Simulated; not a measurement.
# BPO4: straining the crystal, uniaxial strain along a, part 2 of 4

Aim: apply uniaxial strain along a to BPO4 from -3 to +3 %, where the lengths of b and c and the atoms relax, the angles are held, and follow energy, stress and any gap.

DFT PBE, scalar-relativistic, plane waves, PAW. The steps go on from the part before.

### 4 At +1.0 %

Contents of input.yaml:

```yaml
crystal:
  lattice:
    - [4.4798908809, 0.0, 0.0]
    - [0.0, 4.4244466868, 0.0]
    - [0.0, 0.0, 6.6909496258]
  atoms:
    - { symbol: B, position: [0.5, 0.0, 0.25] }
    - { symbol: B, position: [0.0, 0.5, 0.75] }
    - { symbol: P, position: [0.0, 0.0, 0.0] }
    - { symbol: P, position: [0.5, 0.5, 0.5] }
    - { symbol: O, position: [0.2588564517, 0.1325869331, 0.1269480419] }
    - { symbol: O, position: [0.6325869331, 0.2411435483, 0.3730519581] }
    - { symbol: O, position: [0.7411435483, 0.8674130669, 0.1269480419] }
    - { symbol: O, position: [0.3674130669, 0.7588564517, 0.3730519581] }
    - { symbol: O, position: [0.7588564517, 0.6325869331, 0.6269480419] }
    - { symbol: O, position: [0.1325869331, 0.7411435483, 0.8730519581] }
    - { symbol: O, position: [0.2411435483, 0.3674130669, 0.6269480419] }
    - { symbol: O, position: [0.8674130669, 0.2588564517, 0.8730519581] }
basis:
  ecutwfc: 420
kpoints:
  mp_grid: { grid: [6, 6, 4] }
hamiltonian:
  xc: pbe
scf:
  occupations: { method: gaussian, width: 0.02 }
output:
  forces: true
  stress: true
  eigenvalues: true
  write_density: true
  write_potential: true
  elf: true
  volumetric_format: npy
relax:
  adjacent_minimum: "off"
  f_tol: 0.008
  max_steps: 40
  cell: { stress_tol: 0.015, fix: [a, angles] }
```

Launch:

```sh
dft run input.yaml --threads 1 --pin off --max-ram 2560MiB --backend cpu --events-out ev --progress --plain --runs-dir out
```

Log:

```text
Warning: RAYON_NUM_THREADS=1 ignored (pool sized by the plan → 1); use --threads N
Engine: dft, x86_64-unknown-linux-gnu
Pseudopotentials: kind: paw
Pseudopotential: B, paw, valence charge 3, recommended cutoff 420 eV (normal), B.paw
Pseudopotential: P, paw, valence charge 5, recommended cutoff 420 eV (normal), P.paw
Pseudopotential: O, paw, valence charge 6, recommended cutoff 420 eV (normal), O.paw
Functional definition: PBE
  parameter kappa = 0.804
  parameter beta = 0.06672455060314922
  exchange = pbe_x(kappa = kappa, mu = beta*pi^2/3)
  correlation = pbe_c(beta = beta)
Crystal: 12 atoms, lattice volume = 132.622 Å³
Basis set: ecut = 420 eV, 2599 PW (Γ), exchange–correlation on 60×60×90 points (8 copies of the dense FFT grid, shifted against one another)
Bands: 44, of which v1, the nominal top of the filled ones, is band 32 counted from 1 (31 counted from 0)
Symmetry: 4 space group operations
Space group: C2 (ITA 5), of the structure as read, at distance tolerance 5.1e-5 Å
k-points: 60 of 144 (time reversal used)
Non-local potential: B, projectors of the file, l = 0: 2, l = 1: 2, l = 2: 1
Non-local potential: P, projectors of the file, l = 0: 2, l = 1: 2, l = 2: 2
Non-local potential: O, projectors of the file, l = 0: 2, l = 1: 2, l = 2: 1
PAW form: soft (Blöchl's): semilocal exchange-correlation on the pseudo side does not see the compensation charge
PAW one-centre angular grid: B, 110 points (default); XC on 64 Gauss nodes
PAW one-centre angular grid: P, 110 points (default); XC on 64 Gauss nodes
PAW one-centre angular grid: O, 110 points (default); XC on 64 Gauss nodes
Initial density: superposition of atomic densities (neutral atoms: chi_scale 0, normalization atom), corrected by the library's trained network
Initial wavefunctions: pseudopotential atomic-orbital guess
Functional: x = pbe(κ = 0.804, μ = 0.2195149727645171), c = pbe(β = 0.06672455060314922)
SCF iter   1: F=—  HF=-6370.293031 eV  |F-HF|=—  |Δ(HF+E_count)|=         —  Δρ=1.64e-3  dr2=9.57e-4  ethr=1.77e-3  ⟨swp⟩=9.2  Hψ=15027  notcnv=0  defer=53
preconditioner: auto → Resta (q_TF=auto, 2.416 Å⁻¹)  ε∞=3.1  [insulator: Δε(μ)=7.178 eV  Ē_g=17.777 eV  σ=0.020 eV  W_gap=1.00  n_scr=36 (ndim 8)  ℏωp=25.8 eV  f_vac=0.152  D(μ)=0.00/eV (n_scr^D=0)  ε∞_Penn≈3.1]
SCF iter   2: F=—  HF=-6370.295970 eV  |F-HF|=—  |Δ(HF+E_count)|=   2.94e-3  Δρ=9.55e-4  dr2=4.15e-4  ethr=1.50e-6  ⟨swp⟩=3.1  Hψ=6382  notcnv=0  defer=240
SCF iter   3: F=—  HF=-6370.296958 eV  |F-HF|=—  |Δ(HF+E_count)|=   9.87e-4  Δρ=2.39e-4  dr2=4.78e-5  ethr=6.48e-7  ⟨swp⟩=2.0  Hψ=4137  notcnv=0  defer=240
SCF iter   4: F=—  HF=-6370.296937 eV  |F-HF|=—  |Δ(HF+E_count)|=   2.06e-5  Δρ=9.19e-5  dr2=9.53e-6  ethr=7.47e-8  ⟨swp⟩=2.6  Hψ=4565  notcnv=0  defer=240
SCF iter   5: F=—  HF=-6370.296939 eV  |F-HF|=—  |Δ(HF+E_count)|=   1.47e-6  Δρ=3.56e-5  dr2=1.26e-6  ethr=1.49e-8  ⟨swp⟩=2.0  Hψ=3847  notcnv=0  defer=240
SCF iter   6: F=—  HF=-6370.296939 eV  |F-HF|=—  |Δ(HF+E_count)|=   1.79e-7  Δρ=1.25e-5  dr2=1.75e-7  ethr=1.97e-9  ⟨swp⟩=2.0  Hψ=4116  notcnv=0  defer=240
SCF iter   7: F=-6370.296939 eV  HF=-6370.296939 eV  |F-HF|=9.26e-9  |Δ(HF+E_count)|=   9.01e-8  Δρ=4.56e-6  dr2=2.07e-8  ethr=1.56e-10  ⟨swp⟩=19.1  Hψ=21595  notcnv=0
SCF 1 converged in 7 iterations: F = -6370.296939 eV  dr2 = 2.07e-8
relax step   1: F+E_penalty+E_count = -6370.29693890 eV  Δ(F+E_penalty+E_count) = +0.000e0 eV  max|allowed force component| = 3.580e-1 eV/Å  Δτ_max = 0.0000 Å  P = -1.003 GPa  Ω = 132.622 Å³  fix = [a, alpha, beta, gamma]  reactions: a -2.865 GPa; gamma +0.411 GPa/rad  (7 SCF iters, dr2 threshold 1.00e-7 eV, accepted)
[... from here on, the SCF cycles and remarks between the steps are left out ...]
relax step   2: F+E_penalty+E_count = -6370.30009539 eV  Δ(F+E_penalty+E_count) = -3.156e-3 eV  max|allowed force component| = 2.151e-1 eV/Å  Δτ_max = 0.0028 Å  P = -0.813 GPa  Ω = 132.708 Å³  energy of the carried Pulay correction = -4.016e-4 eV  fix = [a, alpha, beta, gamma]  reactions: a -2.330 GPa; gamma +0.256 GPa/rad  (4 SCF iters, dr2 threshold 1.20e-6 eV, accepted)
relax step   3: F+E_penalty+E_count = -6370.30162073 eV  Δ(F+E_penalty+E_count) = -1.525e-3 eV  max|allowed force component| = 2.022e-2 eV/Å  Δτ_max = 0.0071 Å  P = -0.427 GPa  Ω = 132.991 Å³  energy of the carried Pulay correction = -1.720e-3 eV  fix = [a, alpha, beta, gamma]  reactions: a -1.307 GPa; gamma -0.006 GPa/rad  (5 SCF iters, dr2 threshold 1.20e-6 eV, accepted)
relax step   4: F+E_penalty+E_count = -6370.30126006 eV  Δ(F+E_penalty+E_count) = +3.607e-4 eV  max|allowed force component| = 1.456e-2 eV/Å  Δτ_max = 0.0017 Å  P = -0.417 GPa  Ω = 133.104 Å³  energy of the carried Pulay correction = -2.244e-3 eV  fix = [a, alpha, beta, gamma]  reactions: a -1.242 GPa; gamma -0.010 GPa/rad  (5 SCF iters, dr2 threshold 2.94e-8 eV, accepted)
relax step   5: F+E_penalty+E_count = -6370.30064337 eV  Δ(F+E_penalty+E_count) = +6.167e-4 eV  max|allowed force component| = 1.113e-2 eV/Å  Δτ_max = 0.0021 Å  P = -0.439 GPa  Ω = 133.241 Å³  energy of the carried Pulay correction = -2.880e-3 eV  fix = [a, alpha, beta, gamma]  reactions: a -1.231 GPa; gamma +0.007 GPa/rad  (5 SCF iters, dr2 threshold 1.36e-8 eV, accepted)
relax step   6: F+E_penalty+E_count = -6370.30090881 eV  Δ(F+E_penalty+E_count) = -2.654e-4 eV  max|allowed force component| = 8.661e-4 eV/Å  Δτ_max = 0.0011 Å  P = -0.396 GPa  Ω = 133.194 Å³  energy of the carried Pulay correction = -2.664e-3 eV  fix = [a, alpha, beta, gamma]  reactions: a -1.213 GPa; gamma +0.001 GPa/rad  (5 SCF iters, dr2 threshold 7.74e-9 eV, accepted)
relax step   7: F+E_penalty+E_count = -6370.30088177 eV  Δ(F+E_penalty+E_count) = +2.704e-5 eV  max|allowed force component| = 6.965e-5 eV/Å  Δτ_max = 0.0000 Å  P = -0.406 GPa  Ω = 133.200 Å³  energy of the carried Pulay correction = -2.691e-3 eV  fix = [a, alpha, beta, gamma]  reactions: a -1.219 GPa; gamma +0.000 GPa/rad  (4 SCF iters, dr2 threshold 6.30e-10 eV, accepted)
relax step   8: F+E_penalty+E_count = -6370.30372774 eV  Δ(F+E_penalty+E_count) = -2.846e-3 eV  max|allowed force component| = 3.582e-4 eV/Å  Δτ_max = 0.0000 Å  P = -0.370 GPa  Ω = 133.200 Å³  fix = [a, alpha, beta, gamma]  reactions: a -1.203 GPa; gamma +0.001 GPa/rad  stress off target by 7.67e-2 GPa on what of the cell is left free  SCF on the basis re-selected at this cell (its energy is not comparable with the rows above)  (6 SCF iters)
relax step   9: F+E_penalty+E_count = -6370.30348495 eV  Δ(F+E_penalty+E_count) = +2.428e-4 eV  max|allowed force component| = 2.434e-4 eV/Å  Δτ_max = 0.0005 Å  P = -0.394 GPa  Ω = 133.256 Å³  energy of the carried Pulay correction = -2.575e-4 eV  fix = [a, alpha, beta, gamma]  reactions: a -1.187 GPa; gamma +0.001 GPa/rad  (4 SCF iters, dr2 threshold 1.47e-8 eV, accepted)
relax step  10: F+E_penalty+E_count = -6370.30383371 eV  Δ(F+E_penalty+E_count) = -3.488e-4 eV  max|allowed force component| = 2.204e-4 eV/Å  Δτ_max = 0.0000 Å  P = -0.392 GPa  Ω = 133.256 Å³  fix = [a, alpha, beta, gamma]  reactions: a -1.187 GPa; gamma +0.001 GPa/rad  stress off target by 9.56e-3 GPa on what of the cell is left free  SCF on the basis re-selected at this cell (its energy is not comparable with the rows above)  (7 SCF iters)
basis re-selected at this cell: Δ(F+E_penalty+E_count) = -3.488e-4 eV, ΔP = +0.002 GPa vs the last step (what re-selecting the basis moved, of the pressure what is left beyond the Pulay correction that the steps carried, after the strain that the cell walked since its last selection, with what the two solves' SCF thresholds leave and, on support functions, any second-order correction that the steps lacked; it is no measure of the basis error at this ecutwfc). This SCF's stress stands 9.56e-3 GPa from its target on what of the cell is left free (relax.cell.stress_tol is 1.50e-2 GPa) and its largest allowed force component is 2.20e-4 eV/Å (relax.f_tol is 8.00e-3 eV/Å): within both
SCF converged after 7 iterations
Free energy (F): -6370.303834 eV
Harris-Foulkes:  -6370.303834 eV  (|F-HF|=9.09e-13)
Internal energy: -6370.303834 eV  (E = F + TS)
E sigma→0 (E₀):  -6370.303834 eV
Fermi energy:    5.928210 eV
--- Per-component energies (eV) ---
  E_band       = -316.148230
  E_kinetic    = 1674.757553
  E_local      = -4134.721495  (includes V_loc(G=0)·N_el)
  E_nonlocal   = 467.000315
  E_hartree    = 1472.307873
  E_xc         = -779.649098
  E_vxc        = -953.983400  (∫ρ·V_xc dr)
  E_paw        = -2566.681110  (= ΣΔE_a)
  E_vpaw       = -313.837343  (= ΣTr[D̂ρ^β])
  E_aug_tail   = 0.020422  (compensation charges beyond the density's cutoff)
  E_ewald      = -2503.338294
  E_smearing   = -0.000000  (= −TS)
  E_closure    = -0.000000  (closes the sum)
  Σ components = -6370.303834   (vs F -6370.303834, Δ=0.00e0)
--- Forces (eV/Å), atoms counted from 1 ---
  atom   1  B      0.00000000     0.00000000    -0.00009722
  atom   2  B      0.00000000     0.00000000    -0.00009722
  atom   3  P     -0.00000000     0.00000000    -0.00022039
  atom   4  P     -0.00000000     0.00000000    -0.00022039
  atom   5  O      0.00000189     0.00008470     0.00004549
  atom   6  O     -0.00017358     0.00011541     0.00011330
  atom   7  O     -0.00000189    -0.00008470     0.00004549
  atom   8  O      0.00017358    -0.00011541     0.00011330
  atom   9  O      0.00000189     0.00008470     0.00004549
  atom  10  O     -0.00017358     0.00011541     0.00011330
  atom  11  O     -0.00000189    -0.00008470     0.00004549
  atom  12  O      0.00017358    -0.00011541     0.00011330
  max |Σ_I F_I| component: 7.54e-8 eV/Å
--- Stress (GPa, compression-positive) ---
       -1.186907      -0.001052       0.000000
       -0.001034       0.009564       0.000000
        0.000000       0.000000       0.001925
  P = ⅓ Tr σ = -0.3918 GPa (-3.918 kbar)
--- Band table (eV; the first three rows and the last of 60) ---
  k-point 0: bands = ["-18.5955", "-17.6733", "-16.7167", "-15.5188", "-15.4953", "-15.4146", "-15.4101", "-15.1817", "-8.5177", "-6.0375", "-5.6227", "-4.6250", "-4.6126", "-3.9814", "-3.7260", "-3.6933", "-0.8277", "-0.5942", "-0.2289", "0.0243", "0.0356", "0.1853", "0.3080", "0.5103", "0.9116", "1.0679", "1.1030", "1.2269", "2.1878", "2.1993", "2.2934", "2.3150", "9.5414", "10.8280", "12.0123", "12.0279", "12.0648", "12.1780", "12.6890", "12.7446", "13.7714", "14.8257", "15.9651", "16.2253"]
[... 3 lines left out ...]
--- Relaxed structure (8 steps of the walk, 8 accepted, 2 SCFs on fresh bases) ---
  F+E_penalty+E_count = -6370.30383371 eV   max|allowed force component| = 2.204e-4 eV/Å   (the final SCF, on the basis selected at the relaxed cell)
  cell:  # Å, volume = 133.2562 Å³
    - [4.4798908809, 9.835983645563115e-114, 0.0]
    - [9.714251174637513e-114, 4.451072122770798, 0.0]
    - [0.0, 0.0, 6.682750304238951]
  atoms:
    - { symbol: B, position: [0.5, -8.287921768301105e-21, 0.24973700833096407] }
    - { symbol: B, position: [-4.499972137848673e-20, 0.5, 0.7497370083309642] }
    - { symbol: P, position: [-4.499972137848673e-20, -8.287921768301105e-21, 0.0004181515123044986] }
    - { symbol: P, position: [0.5, 0.5, 0.5004181515123045] }
    - { symbol: O, position: [0.2586616316142131, 0.12986577054660864, 0.12689164752626025] }
    - { symbol: O, position: [0.6296307600440386, 0.2412029050709402, 0.3730307725521055] }
    - { symbol: O, position: [0.7413383683857869, 0.8701342294533915, 0.12689164752626025] }
    - { symbol: O, position: [0.37036923995596144, 0.7587970949290599, 0.3730307725521055] }
    - { symbol: O, position: [0.7586616316142132, 0.6298657705466086, 0.6268916475262604] }
    - { symbol: O, position: [0.12963076004403856, 0.7412029050709401, 0.8730307725521056] }
    - { symbol: O, position: [0.24133836838578698, 0.37013422945339136, 0.6268916475262604] }
    - { symbol: O, position: [0.8703692399559615, 0.2587970949290599, 0.8730307725521056] }
```

Wall time 5 min (1 thread of Intel Xeon Platinum 8488C (Sapphire Rapids), shared host); peak memory 0.55 GiB.

Step by step:

```csv
step,E - E(step 1) (eV/cell),largest force component (eV/Å),pressure (GPa),volume (Å³)
1,0.0000,0.3580,-1.00,132.62
2,-0.0032,0.2151,-0.81,132.71
3,-0.0047,0.0202,-0.43,132.99
4,-0.0043,0.0146,-0.42,133.10
5,-0.0037,0.0111,-0.44,133.24
6,-0.0040,0.0009,-0.40,133.19
7,-0.0039,0.0001,-0.41,133.20
8,-0.0068,0.0004,-0.37,133.20
9,-0.0065,0.0002,-0.39,133.26
10,-0.0069,0.0002,-0.39,133.26
```

Step 1 is the start. Steps 8, 10 each repeat the geometry before them on a plane-wave basis chosen anew, so the energy can jump there without any move.

|  | before | after | change |
| --- | --- | --- | --- |
| a (Å) | 4.480 | 4.480 | 0.0 % |
| b (Å) | 4.424 | 4.451 | +0.6 % |
| c (Å) | 6.691 | 6.683 | -0.1 % |
| volume (Å³/atom) | 11.05 | 11.10 | +0.5 % |
| shortest distance (Å) | 1.473 | 1.473 | 0.0 % |
| space group (0.01 Å) | C2 | C2 | same |

The run keeps the 4 symmetry operations of the start, so it could not have lowered the symmetry.

Density in a lattice plane of the grid's cell (edges 4.48 and 6.68 Å, at 0.500 of the third edge), which holds B and P.

Values in e/Å³, 12 rows by 8 columns:
```
0.24 0.22 0.10 0.02 0.01 0.02 0.10 0.22
0.61 0.42 0.14 0.04 0.02 0.04 0.14 0.42
0.29 0.65 0.39 0.15 0.07 0.15 0.39 0.65
0.58 1.11 1.71 0.69 0.30 0.69 1.71 1.11
0.22 0.70 1.75 1.20 0.57 1.20 1.75 0.70
0.06 0.16 0.46 0.59 0.06 0.59 0.46 0.16
0.02 0.04 0.18 0.52 0.58 0.52 0.18 0.04
0.01 0.02 0.10 0.24 0.30 0.24 0.10 0.02
0.01 0.01 0.04 0.06 0.07 0.06 0.04 0.01
0.01 0.01 0.02 0.02 0.02 0.02 0.02 0.01
0.02 0.02 0.02 0.01 0.01 0.01 0.02 0.02
0.06 0.06 0.04 0.01 0.01 0.01 0.04 0.06
```
Columns run along the first of these edges and rows up along the second, over one cell in 8 and 12 even steps from the bottom left corner. Atoms in the plane (fractional): B at (1.00, 0.75), P at (0.50, 0.50).

ELF in the same plane.

Values, 12 rows by 8 columns:
```
0.13 0.26 0.23 0.04 0.00 0.04 0.23 0.26
0.28 0.33 0.11 0.02 0.01 0.02 0.11 0.33
0.00 0.36 0.37 0.24 0.05 0.24 0.37 0.36
0.23 0.79 0.75 0.64 0.24 0.64 0.75 0.79
0.12 0.65 0.76 0.79 0.23 0.79 0.76 0.65
0.03 0.28 0.47 0.26 0.00 0.26 0.47 0.28
0.01 0.03 0.16 0.38 0.24 0.38 0.16 0.03
0.00 0.04 0.21 0.30 0.24 0.30 0.21 0.04
0.00 0.01 0.05 0.08 0.05 0.08 0.05 0.01
0.00 0.01 0.01 0.01 0.01 0.01 0.01 0.01
0.01 0.01 0.01 0.01 0.00 0.01 0.01 0.01
0.03 0.07 0.05 0.01 0.00 0.01 0.05 0.07
```
Columns run along the first of these edges and rows up along the second, over one cell in 8 and 12 even steps from the bottom left corner. Atoms in the plane (fractional): B at (1.00, 0.75), P at (0.50, 0.50).

Both are smooth fields of the valence electrons: close to the nuclei they are not physical.

Maxima of ELF outside the ion cores: 0.88 beside O, off the lines to its neighbours, 0.7 Å from O; 0.88 on the O–B line, 0.7 Å from O.

### 5 Band edges over the zone at +1.0 %

Contents of input.yaml:

```yaml
crystal:
  lattice:
    - [4.4798908809, 0.0, 0.0]
    - [0.0, 4.4510721228, 0.0]
    - [0.0, 0.0, 6.6827503042]
  atoms:
    - { symbol: B, position: [0.5, 0.0, 0.2497370083] }
    - { symbol: B, position: [0.0, 0.5, 0.7497370083] }
    - { symbol: P, position: [0.0, 0.0, 0.0004181515] }
    - { symbol: P, position: [0.5, 0.5, 0.5004181515] }
    - { symbol: O, position: [0.2586616316, 0.1298657705, 0.1268916475] }
    - { symbol: O, position: [0.62963076, 0.2412029051, 0.3730307726] }
    - { symbol: O, position: [0.7413383684, 0.8701342295, 0.1268916475] }
    - { symbol: O, position: [0.37036924, 0.7587970949, 0.3730307726] }
    - { symbol: O, position: [0.7586616316, 0.6298657705, 0.6268916475] }
    - { symbol: O, position: [0.12963076, 0.7412029051, 0.8730307726] }
    - { symbol: O, position: [0.2413383684, 0.3701342295, 0.6268916475] }
    - { symbol: O, position: [0.87036924, 0.2587970949, 0.8730307726] }
basis:
  ecutwfc: 420
kpoints:
  mp_grid: { grid: [6, 6, 4] }
  band_path: { path: [VBM, CBM], npoints: 2 }
hamiltonian:
  xc: pbe
scf:
  occupations: { method: gaussian, width: 0.02 }
output:
  forces: true
  stress: true
  eigenvalues: true
checkpoint:
  read: start.run
  write: ck
  compress: false
  write_wavefunctions: false
  write_every: 100000
```

Launch:

```sh
dft run input.yaml --threads 1 --pin off --max-ram 2560MiB --backend cpu --events-out ev --progress --plain --runs-dir out
```

Log:

```text
Warning: RAYON_NUM_THREADS=1 ignored (pool sized by the plan → 1); use --threads N
[... 10 set-up lines as earlier in the session ...]
Crystal: 12 atoms, lattice volume = 133.256 Å³
Basis set: ecut = 420 eV, 2599 PW (Γ), exchange–correlation on 60×60×90 points (8 copies of the dense FFT grid, shifted against one another)
Bands: 44, of which v1, the nominal top of the filled ones, is band 32 counted from 1 (31 counted from 0)
[... 2 set-up lines as earlier in the session ...]
k-points: 60 of 144 (time reversal used)
[... 7 set-up lines as earlier in the session ...]
Initial density: read from a saved state, or passed on in memory by an earlier SCF of this step, an earlier step, the calling program or the single point that the run made first
[... 2 set-up lines as earlier in the session ...]
iter 1 solved again at ethr=1.02e-6 eV; its pass at ethr=3.10e-3 eV (dr2=6.53e-4 eV) is discarded
SCF iter   1: F=—  HF=-6370.303835 eV  |F-HF|=—  |Δ(HF+E_count)|=         —  Δρ=2.25e-6  dr2=3.65e-9  ethr=1.02e-6  ⟨swp⟩=5.1  Hψ=23156  notcnv=0
eigensolver tolerance schedule: the retry pair's looser diagonalisation over-reported the residual by 178828.35 of it (diagonalisation noise at an unbounded share of the residual, at the tolerance the schedule requests for it); recorded, not acted on — ethr = c·dr2/N_el stays at c = 1.0e-1
preconditioner: auto → Resta (q_TF=auto, 2.414 Å⁻¹)  ε∞=3.1  [insulator: Δε(μ)=7.226 eV  Ē_g=17.802 eV  σ=0.020 eV  W_gap=1.00  n_scr=36 (ndim 8)  ℏωp=25.7 eV  f_vac=0.157  D(μ)=0.00/eV (n_scr^D=0)  ε∞_Penn≈3.1]
SCF iter   2: F=—  HF=-6370.303834 eV  |F-HF|=—  |Δ(HF+E_count)|=   1.64e-6  Δρ=1.89e-6  dr2=3.14e-9  ethr=5.70e-12  ⟨swp⟩=10.4  Hψ=14128  notcnv=0
SCF iter   3: F=-6370.303834 eV  HF=-6370.303834 eV  |F-HF|=6.09e-10  |Δ(HF+E_count)|=  7.33e-10  Δρ=9.74e-7  dr2=7.77e-10  ethr=4.90e-12  ⟨swp⟩=1.0  Hψ=6958  notcnv=0
SCF 1 converged in 3 iterations: F = -6370.303834 eV  dr2 = 7.77e-10
NSCF: frozen V_eff on 80 k-points
NSCF: frozen V_eff on 80 k-points
NSCF: frozen V_eff on 80 k-points
NSCF: frozen V_eff on 80 k-points
NSCF: frozen V_eff on 80 k-points
NSCF: frozen V_eff on 46 k-points
NSCF: frozen V_eff on 15 k-points
NSCF: frozen V_eff on 80 k-points
NSCF: frozen V_eff on 15 k-points
NSCF: frozen V_eff on 16 k-points
NSCF: frozen V_eff on 9 k-points
NSCF: frozen V_eff on 3 k-points
SCF converged after 3 iterations
Free energy (F): -6370.303834 eV
Harris-Foulkes:  -6370.303834 eV  (|F-HF|=6.09e-10)
Internal energy: -6370.303834 eV  (E = F + TS)
E sigma→0 (E₀):  -6370.303834 eV
Fermi energy:    5.928204 eV
--- Per-component energies (eV) ---
  E_band       = -316.148612
  E_kinetic    = 1674.757833
  E_local      = -4134.722569  (includes V_loc(G=0)·N_el)
  E_nonlocal   = 467.000518
  E_hartree    = 1472.308632
  E_xc         = -779.649105
  E_vxc        = -953.983409  (∫ρ·V_xc dr)
  E_paw        = -2566.681272  (= ΣΔE_a)
  E_vpaw       = -313.837489  (= ΣTr[D̂ρ^β])
  E_aug_tail   = 0.020422  (compensation charges beyond the density's cutoff)
  E_ewald      = -2503.338294
  E_smearing   = -0.000000  (= −TS)
  E_closure    = 0.000000  (closes the sum)
  Σ components = -6370.303834   (vs F -6370.303834, Δ=0.00e0)
--- Forces (eV/Å), atoms counted from 1 ---
  atom   1  B     -0.00000000     0.00000000    -0.00009705
  atom   2  B     -0.00000000     0.00000000    -0.00009705
  atom   3  P      0.00000000    -0.00000000    -0.00022015
  atom   4  P      0.00000000    -0.00000000    -0.00022015
  atom   5  O      0.00000764     0.00008004     0.00005042
  atom   6  O     -0.00017857     0.00010947     0.00010817
  atom   7  O     -0.00000764    -0.00008004     0.00005042
  atom   8  O      0.00017857    -0.00010947     0.00010817
  atom   9  O      0.00000764     0.00008004     0.00005042
  atom  10  O     -0.00017857     0.00010947     0.00010817
  atom  11  O     -0.00000764    -0.00008004     0.00005042
  atom  12  O      0.00017857    -0.00010947     0.00010817
  max |Σ_I F_I| component: 4.18e-8 eV/Å
--- Stress (GPa, compression-positive) ---
       -1.186923      -0.001052       0.000000
       -0.001034       0.009548       0.000000
        0.000000       0.000000       0.001918
  P = ⅓ Tr σ = -0.3918 GPa (-3.918 kbar)
--- Band table (eV; the first three rows and the last of 60) ---
  k-point 0: bands = ["-18.5955", "-17.6733", "-16.7167", "-15.5188", "-15.4953", "-15.4146", "-15.4101", "-15.1817", "-8.5177", "-6.0375", "-5.6227", "-4.6250", "-4.6127", "-3.9814", "-3.7260", "-3.6933", "-0.8277", "-0.5943", "-0.2289", "0.0243", "0.0356", "0.1853", "0.3080", "0.5103", "0.9116", "1.0679", "1.1030", "1.2269", "2.1877", "2.1993", "2.2934", "2.3150", "9.5414", "10.8280", "12.0123", "12.0279", "12.0648", "12.1780", "12.6890", "12.7446", "13.7714", "14.8257", "15.9651", "16.2253"]
[... 3 lines left out ...]
```

Wall time 2.6 min (1 thread of Intel Xeon Platinum 8488C (Sapphire Rapids), shared host); peak memory 0.56 GiB.

bands.tsv puts the valence top at k = (0.000, 0.000, 0.000) and the conduction bottom at (0.000, 0.000, 0.000) (fractions of the reciprocal vectors), 7.226 eV apart.

(Continued in part 3 of 4.)
